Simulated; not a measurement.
# TaN: response to strain, part 2 of 2

TaN is deformed so: zz strain of +3 %. What stress and forces result, by LAPW, PAW and all-electron datasets made for the crystal?

DFT PBE; a database cell (COD). «Crystal datasets» are all-electron PAW datasets made for this crystal. Earlier steps stand in the parts before.

## 5. All-electron PAW on datasets made for the crystal

input.yaml

```yaml
crystal:
  lattice:
    - [5.1960008669, 0.0, 0.0]
    - [-2.5980004334, 4.4998687488, 0.0]
    - [0.0, 0.0, 2.99833]
  atoms:
    - { symbol: Ta, position: [0.3333333333, 0.6666666667, 0.5] }
    - { symbol: Ta, position: [0.6666666667, 0.3333333333, 0.5] }
    - { symbol: Ta, position: [0.0, 0.0, 0.0] }
    - { symbol: "N", position: [0.39285, 0.0, 0.0] }
    - { symbol: "N", position: [0.60715, 0.60715, 0.0] }
    - { symbol: "N", position: [0.0, 0.39285, 0.0] }
kpoints:
  mp_grid: { grid: [6, 6, 9] }
scf:
  occupations: { method: fermi_dirac, width: 0.01 }
hamiltonian:
  xc: pbe
  pseudopotentials: { kind: all_electron, datasets: crystal }
output:
  forces: true
  stress: true
  eigenvalues: true
  efg: { contact_densities: true }
```

Command:

```bash
dft run input.yaml --threads 2 --pin off --max-ram 6144MiB --backend cpu --events-out ev --progress --plain --runs-dir out
```

What it wrote:

```text
hamiltonian.pseudopotentials.datasets: crystal makes datasets for this crystal and solves the spheres of its atoms anew in each pass: cutoff 520.0 eV, the density's 2080.0 eV; for an error of 0.50 meV an atom under PBE, 3.0 meV for the cell; an energy difference from a run of another recipe may be off by several times the error for the cell, under r2SCAN by more, where some 0.1 meV an atom stays at smaller errors; N in spheres of 0.831 Å, 5 of its electrons in bands; Ta in spheres of 1.207 Å, 27 of its electrons in bands
band count auto-derived: 64 (N_el = 96.0; filled up to band 48; 58 by the electrons, moments and atoms)
Ta: output.efg is read without spin–orbit coupling, which moves field gradients at and beside such atoms by some per cent and up to a factor of two; PAW files take it under magnetization.noncollinear and magnetization.spin_orbit
Engine: dft
Pseudopotentials: kind: all_electron
Pseudopotential: Ta, paw, valence charge 27, recommended cutoff 520 eV (normal), Koelling and Harmon's equation, gaussian nucleus
Pseudopotential: N, paw, valence charge 5, recommended cutoff 520 eV (normal), Koelling and Harmon's equation, gaussian nucleus
Functional definition: PBE
  parameter kappa = 0.804
  parameter beta = 0.06672455060314922
  exchange = pbe_x(kappa = kappa, mu = beta*pi^2/3)
  correlation = pbe_c(beta = beta)
Crystal: 6 atoms, lattice volume = 70.105 Å³
Basis set: ecut = 520 eV, 1907 PW (Γ), exchange–correlation on 80×80×48 points (8 copies of the dense FFT grid, shifted against one another)
Bands: 64, of which v1, the nominal top of the filled ones, is band 48 counted from 1 (47 counted from 0)
Symmetry: 12 space group operations
Space group: P-62m (ITA 189), of the structure as read, at distance tolerance 4.1e-5 Å
k-points: 35 of 324 (time reversal used)
Non-local potential: Ta, projectors of the file, l = 0: 2, l = 1: 2, l = 2: 1, l = 3: 2
Non-local potential: N, projectors of the file, l = 0: 1, l = 1: 1
PAW form: soft (Blöchl's): semilocal exchange-correlation on the pseudo side does not see the compensation charge
PAW one-centre angular grid: Ta, 590 points (default); XC on its mesh's 1779 points in the sphere
PAW one-centre angular grid: N, 110 points (default); XC on its mesh's 1895 points in the sphere
Initial density: superposition of atomic densities (neutral atoms: chi_scale 0, normalization atom)
Initial wavefunctions: pseudopotential atomic-orbital guess
Functional: x = pbe(κ = 0.804, μ = 0.2195149727645171), c = pbe(β = 0.06672455060314922)
iter 1 solved again at ethr=4.01e-2 eV; its pass at ethr=1.00e-1 eV (dr2=3.85e1 eV) is discarded
SCF iter   1: F=—  HF=-1278194.364197 eV  |F-HF|=—  |Δ(HF+E_count)|=         —  Δρ=2.11e-1  dr2=3.75e1  ethr=4.01e-2  ⟨swp⟩=2.0  Hψ=10601  notcnv=0
preconditioner: auto → Resta (q_TF=auto, 2.875 Å⁻¹)  ε∞=4.3  [insulator: Δε(μ)=0.069 eV  Ē_g=23.079 eV  σ=0.010 eV  W_gap=0.90  n_scr=32 (ndim 8)  ℏωp=42.1 eV  f_vac=0.000  D(μ)=0.63/eV (n_scr^D=0)  ε∞_Penn≈4.3]
iter 2 solved again at ethr=1.45e-3 eV; its pass at ethr=3.90e-2 eV (dr2=1.39e0 eV) is discarded
SCF iter   2: F=—  HF=-1278185.068254 eV  |F-HF|=—  |Δ(HF+E_count)|=    9.30e0  Δρ=5.53e-2  dr2=1.39e0  ethr=1.45e-3  ⟨swp⟩=2.1  Hψ=9822  notcnv=0
SCF iter   3: F=—  HF=-1278184.664889 eV  |F-HF|=—  |Δ(HF+E_count)|=   4.03e-1  Δρ=3.24e-2  dr2=4.02e-1  ethr=1.45e-3  ⟨swp⟩=2.7  Hψ=4520  notcnv=0
SCF iter   4: F=—  HF=-1278184.620810 eV  |F-HF|=—  |Δ(HF+E_count)|=   4.41e-2  Δρ=1.57e-2  dr2=7.00e-2  ethr=4.19e-4  ⟨swp⟩=3.3  Hψ=5322  notcnv=0
SCF iter   5: F=—  HF=-1278184.608802 eV  |F-HF|=—  |Δ(HF+E_count)|=   1.20e-2  Δρ=4.36e-3  dr2=5.92e-3  ethr=7.30e-5  ⟨swp⟩=2.3  Hψ=5196  notcnv=0
SCF iter   6: F=—  HF=-1278184.611909 eV  |F-HF|=—  |Δ(HF+E_count)|=   3.11e-3  Δρ=9.49e-4  dr2=3.78e-4  ethr=6.17e-6  ⟨swp⟩=3.3  Hψ=4640  notcnv=0  defer=5
SCF iter   7: F=—  HF=-1278184.611926 eV  |F-HF|=—  |Δ(HF+E_count)|=   1.69e-5  Δρ=2.46e-4  dr2=3.55e-5  ethr=3.94e-7  ⟨swp⟩=2.1  Hψ=4641  notcnv=0  defer=2
SCF iter   8: F=—  HF=-1278184.611887 eV  |F-HF|=—  |Δ(HF+E_count)|=   3.86e-5  Δρ=1.06e-4  dr2=8.77e-6  ethr=3.70e-8  ⟨swp⟩=3.0  Hψ=5136  notcnv=0
SCF iter   9: F=—  HF=-1278184.611887 eV  |F-HF|=—  |Δ(HF+E_count)|=   3.66e-7  Δρ=4.06e-5  dr2=1.39e-6  ethr=9.14e-9  ⟨swp⟩=2.7  Hψ=3963  notcnv=0
SCF iter  10: F=-1278184.611887 eV  HF=-1278184.611887 eV  |F-HF|=2.00e-8  |Δ(HF+E_count)|=   1.80e-7  Δρ=1.15e-5  dr2=9.60e-8  ethr=1.45e-9  ⟨swp⟩=2.8  Hψ=3967  notcnv=0
SCF 1 converged in 10 iterations: F = -1278184.611888 eV  dr2 = 9.60e-8
  Residual-converged pass: ⟨swp⟩=4.0  Hψ=4800  notcnv=0  max |occ|·‖R‖ = 6.4e-6 eV (tolerance 6.7e-6 eV)  dr2=9.80e-8  dr2_onsite=4.56e-8  max |Δocc| = 3.9e-10
SCF converged after 10 iterations
Free energy (F): -1278184.611888 eV
Harris-Foulkes:  -1278184.611888 eV  (|F-HF|=2.00e-8)
Internal energy: -1278184.611801 eV  (E = F + TS)
E sigma→0 (E₀):  -1278184.611844 eV
Entropy (-TS):   -0.000087 eV (-0.015 meV/atom)
Past the cutoff: the bands carry plane waves up to 1.75 times it, of which those up to 1.5 times it add -0.000285 eV an atom, each by itself; the spheres take 0.000161 eV an atom off the energy for waves past 1.75 times it
By the cutoff:   a pressure is off by up to 0.007 GPa (1.2 times the spheres' own share and the shells' term, over an atom's volume, and 0.004 GPa: a bound that held against runs at twice the plane waves)
Past the cutoffs: a stress includes 0.0020 GPa for waves and charges beyond them, in addition to the slope of what the spheres take
In the spheres:  the bands' charges fall short by 1.6e-6 e at most (sound up to 1e-3)
Fermi energy:    23.788225 eV
--- Per-component energies (eV) ---
  The terms above E_closure are by the made datasets' own strengths, without shells solved beside the bands.
--- Forces (eV/Å), atoms counted from 1 ---
  atom   1  Ta     0.00000000    -0.00000000     0.00000000
  atom   2  Ta    -0.00000000     0.00000000     0.00000000
  atom   3  Ta     0.00000000     0.00000000     0.00000000
  atom   4  N      0.04477333    -0.00000000     0.00000000
  atom   5  N     -0.02238666    -0.03877484     0.00000000
  atom   6  N     -0.02238666     0.03877484     0.00000000
  max |Σ_I F_I| component: 2.43e-16 eV/Å
--- Stress (GPa, compression-positive) ---
        0.216199       0.000000       0.000000
        0.000000       0.216199       0.000000
        0.000000       0.000000     -13.413579
  P = ⅓ Tr σ = -4.3271 GPa (-43.271 kbar)
--- PAW observables at the nuclei: V_zz in 10²¹ V/m², potentials from the cell's mean, atoms counted from 1 ---
  atom   1  Ta V_zz =   -15.281957   η = 0.0000   by run symmetry: allowed
            electrostatic potential = -14498.263367 V   contact ρ = 8150570.695149 e/Å³
  atom   2  Ta V_zz =   -15.281957   η = 0.0000   by run symmetry: allowed
            electrostatic potential = -14498.263367 V   contact ρ = 8150570.695149 e/Å³
  atom   3  Ta V_zz =   +15.350702   η = 0.0000   by run symmetry: allowed
            electrostatic potential = -14498.861030 V   contact ρ = 8150631.697407 e/Å³
  atom   4  N  V_zz =    -1.639976   η = 0.6252   by run symmetry: allowed
            electrostatic potential = -527.921808 V   contact ρ = 1414.384379 e/Å³
  atom   5  N  V_zz =    -1.639976   η = 0.6252   by run symmetry: allowed
            electrostatic potential = -527.921807 V   contact ρ = 1414.384378 e/Å³
  atom   6  N  V_zz =    -1.639976   η = 0.6252   by run symmetry: allowed
            electrostatic potential = -527.921807 V   contact ρ = 1414.384378 e/Å³
--- Band table (eV; the first three rows and the last of 35) ---
  k-point 0: bands = ["-45.5405", "-45.4967", "-44.9305", "-12.3087", "-12.3087", "-11.9692", "-11.9692", "-11.8824", "-11.7760", "-11.5696", "-11.5696", "-11.0703", "2.6479", "2.6479", "2.6482", "2.6613", "2.6613", "2.6614", "2.6687", "2.6687", "2.6712", "2.6712", "2.6935", "2.6964", "2.6972", "2.7140", "3.2105", "3.2445", "3.2582", "3.2582", "3.2662", "3.2662", "3.3123", "5.8193", "8.4475", "8.4475", "14.7989", "17.5540", "17.5540", "17.6306", "18.1054", "18.1054", "19.1201", "19.1201", "19.6708", "20.4225", "22.2526", "23.0725", "23.0725", "24.2215", "24.2215", "25.5515", "25.5515", "26.0502", "26.5869", "26.8662", "26.8662", "28.8984"]
  k-point 1: bands = ["-45.5369", "-45.4933", "-44.9274", "-12.2958", "-12.2958", "-11.9625", "-11.9546", "-11.9546", "-11.8467", "-11.5701", "-11.5701", "-11.1311", "2.6485", "2.6485", "2.6499", "2.6615", "2.6615", "2.6618", "2.6701", "2.6701", "2.6723", "2.6723", "2.6928", "2.6937", "2.6964", "2.7096", "3.2117", "3.2447", "3.2576", "3.2576", "3.2684", "3.2684", "3.3080", "6.0239", "8.3877", "8.3877", "15.1642", "17.2940", "17.2940", "17.7672", "18.1218", "18.1218", "18.9754", "19.0537", "19.0537", "20.9779", "22.5247", "22.5247", "22.7472", "24.9226", "24.9226", "25.6313", "25.6313", "26.2119", "26.8066", "26.8894", "26.8894", "28.7817"]
  k-point 2: bands = ["-45.5278", "-45.4846", "-44.9196", "-12.2629", "-12.2629", "-12.1605", "-12.0223", "-11.9158", "-11.9158", "-11.5729", "-11.5729", "-11.2826", "2.6456", "2.6456", "2.6534", "2.6627", "2.6651", "2.6651", "2.6697", "2.6697", "2.6808", "2.6808", "2.6818", "2.6940", "2.6966", "2.6990", "3.2143", "3.2451", "3.2560", "3.2560", "3.2739", "3.2739", "3.2974", "6.5693", "8.2318", "8.2318", "16.1465", "16.8241", "16.8241", "17.2140", "17.9585", "17.9585", "18.7393", "18.9360", "18.9360", "22.0301", "22.0301", "22.1668", "23.9111", "25.3721", "25.3721", "25.7883", "25.7883", "26.6690", "27.3366", "27.3366", "27.3732", "28.5683"]
  k-point 34: bands = ["-45.4894", "-45.4894", "-44.9048", "-12.4442", "-12.4442", "-12.2604", "-12.0185", "-12.0185", "-11.7849", "-11.5735", "-11.5735", "-11.5379", "2.6275", "2.6446", "2.6446", "2.6680", "2.6754", "2.6754", "2.6761", "2.6761", "2.6786", "2.6786", "2.6848", "2.6946", "2.6946", "2.6980", "3.2154", "3.2458", "3.2527", "3.2527", "3.2795", "3.2837", "3.2837", "7.5999", "8.1201", "8.1201", "15.9593", "15.9593", "16.8123", "16.8123", "16.8568", "17.5478", "17.8085", "19.9077", "19.9077", "21.5664", "21.5664", "22.0374", "26.0342", "26.0342", "26.4177", "26.6596", "26.6596", "27.3420", "27.5043", "27.5043", "28.8384", "29.7521"]
```

Run time: 57 s. Hardware: 2 threads of Intel Xeon Platinum 8375C at 2.90GHz (Ice Lake), shared host; peak memory 1.4 GiB.

In short: pressure -4.33 GPa; no gap; largest force 0.045 eV/Å; Vzz Ta1 -15.28 (η = 0.00), Ta3 15.35 (η = 0.00), N4 -1.64 (η = 0.63) (10²¹ V/m²).

## 6. Side by side

Stress (GPa, compression positive):

```tsv
method	xx	yy	zz	yz	xz	xy
LAPW	0.22	0.22	-13.41	0.00	0.00	0.00
PAW	0.10	0.10	-13.62	0.00	0.00	0.00
crystal datasets	0.22	0.22	-13.41	0.00	0.00	0.00
```

Forces (eV/Å):

```tsv
atom	LAPW x	LAPW y	LAPW z	PAW x	PAW y	PAW z	crystal datasets x	crystal datasets y	crystal datasets z
Ta1	0.000	0.000	0.000	0.000	0.000	0.000	0.000	0.000	0.000
Ta2	0.000	0.000	0.000	0.000	0.000	0.000	0.000	0.000	0.000
Ta3	0.000	0.000	0.000	0.000	0.000	0.000	0.000	0.000	0.000
N4	0.045	0.000	0.000	0.056	0.000	0.000	0.045	0.000	0.000
N5	-0.022	-0.039	0.000	-0.028	-0.049	0.000	-0.022	-0.039	0.000
N6	-0.022	0.039	0.000	-0.028	0.049	0.000	-0.022	0.039	0.000
```

| method | pressure (GPa) | largest force (eV/Å) | Vzz Ta1 (10²¹ V/m²) | Vzz Ta3 (10²¹ V/m²) | Vzz N4 (10²¹ V/m²) | SCF cycles, all passes |
| --- | --- | --- | --- | --- | --- | --- |
| LAPW | -4.32 | 0.045 | – | – | – | 11 |
| PAW | -4.47 | 0.056 | -16.78 | 18.20 | -1.67 | 7 |
| crystal datasets | -4.33 | 0.045 | -15.28 | 15.35 | -1.64 | 10 |

## 7. What came out

What follows sums up all 2 parts.

```
                                 quantity                                              value
                                 pressure  LAPW -4.32, PAW -4.47, crystal datasets -4.33 GPa
largest shear or deviatoric stress (LAPW)                                           9.09 GPa
```

**Reading.** The largest part of the stress beyond the pressure is 9.09 GPa in size, in the zz component; the atoms are carried along and not relaxed. No run of the undeformed cell stands beside it, so the pressure holds what the given cell had before the change. PAW: stress within 0.21 GPa of LAPW, forces within 12 meV/Å. Crystal datasets: stress within 0.01 GPa of LAPW, forces within 1 meV/Å. Spin-orbit coupling is left out, though the cell holds Ta; in elements this heavy it can shift bands and gaps by tenths of an eV.
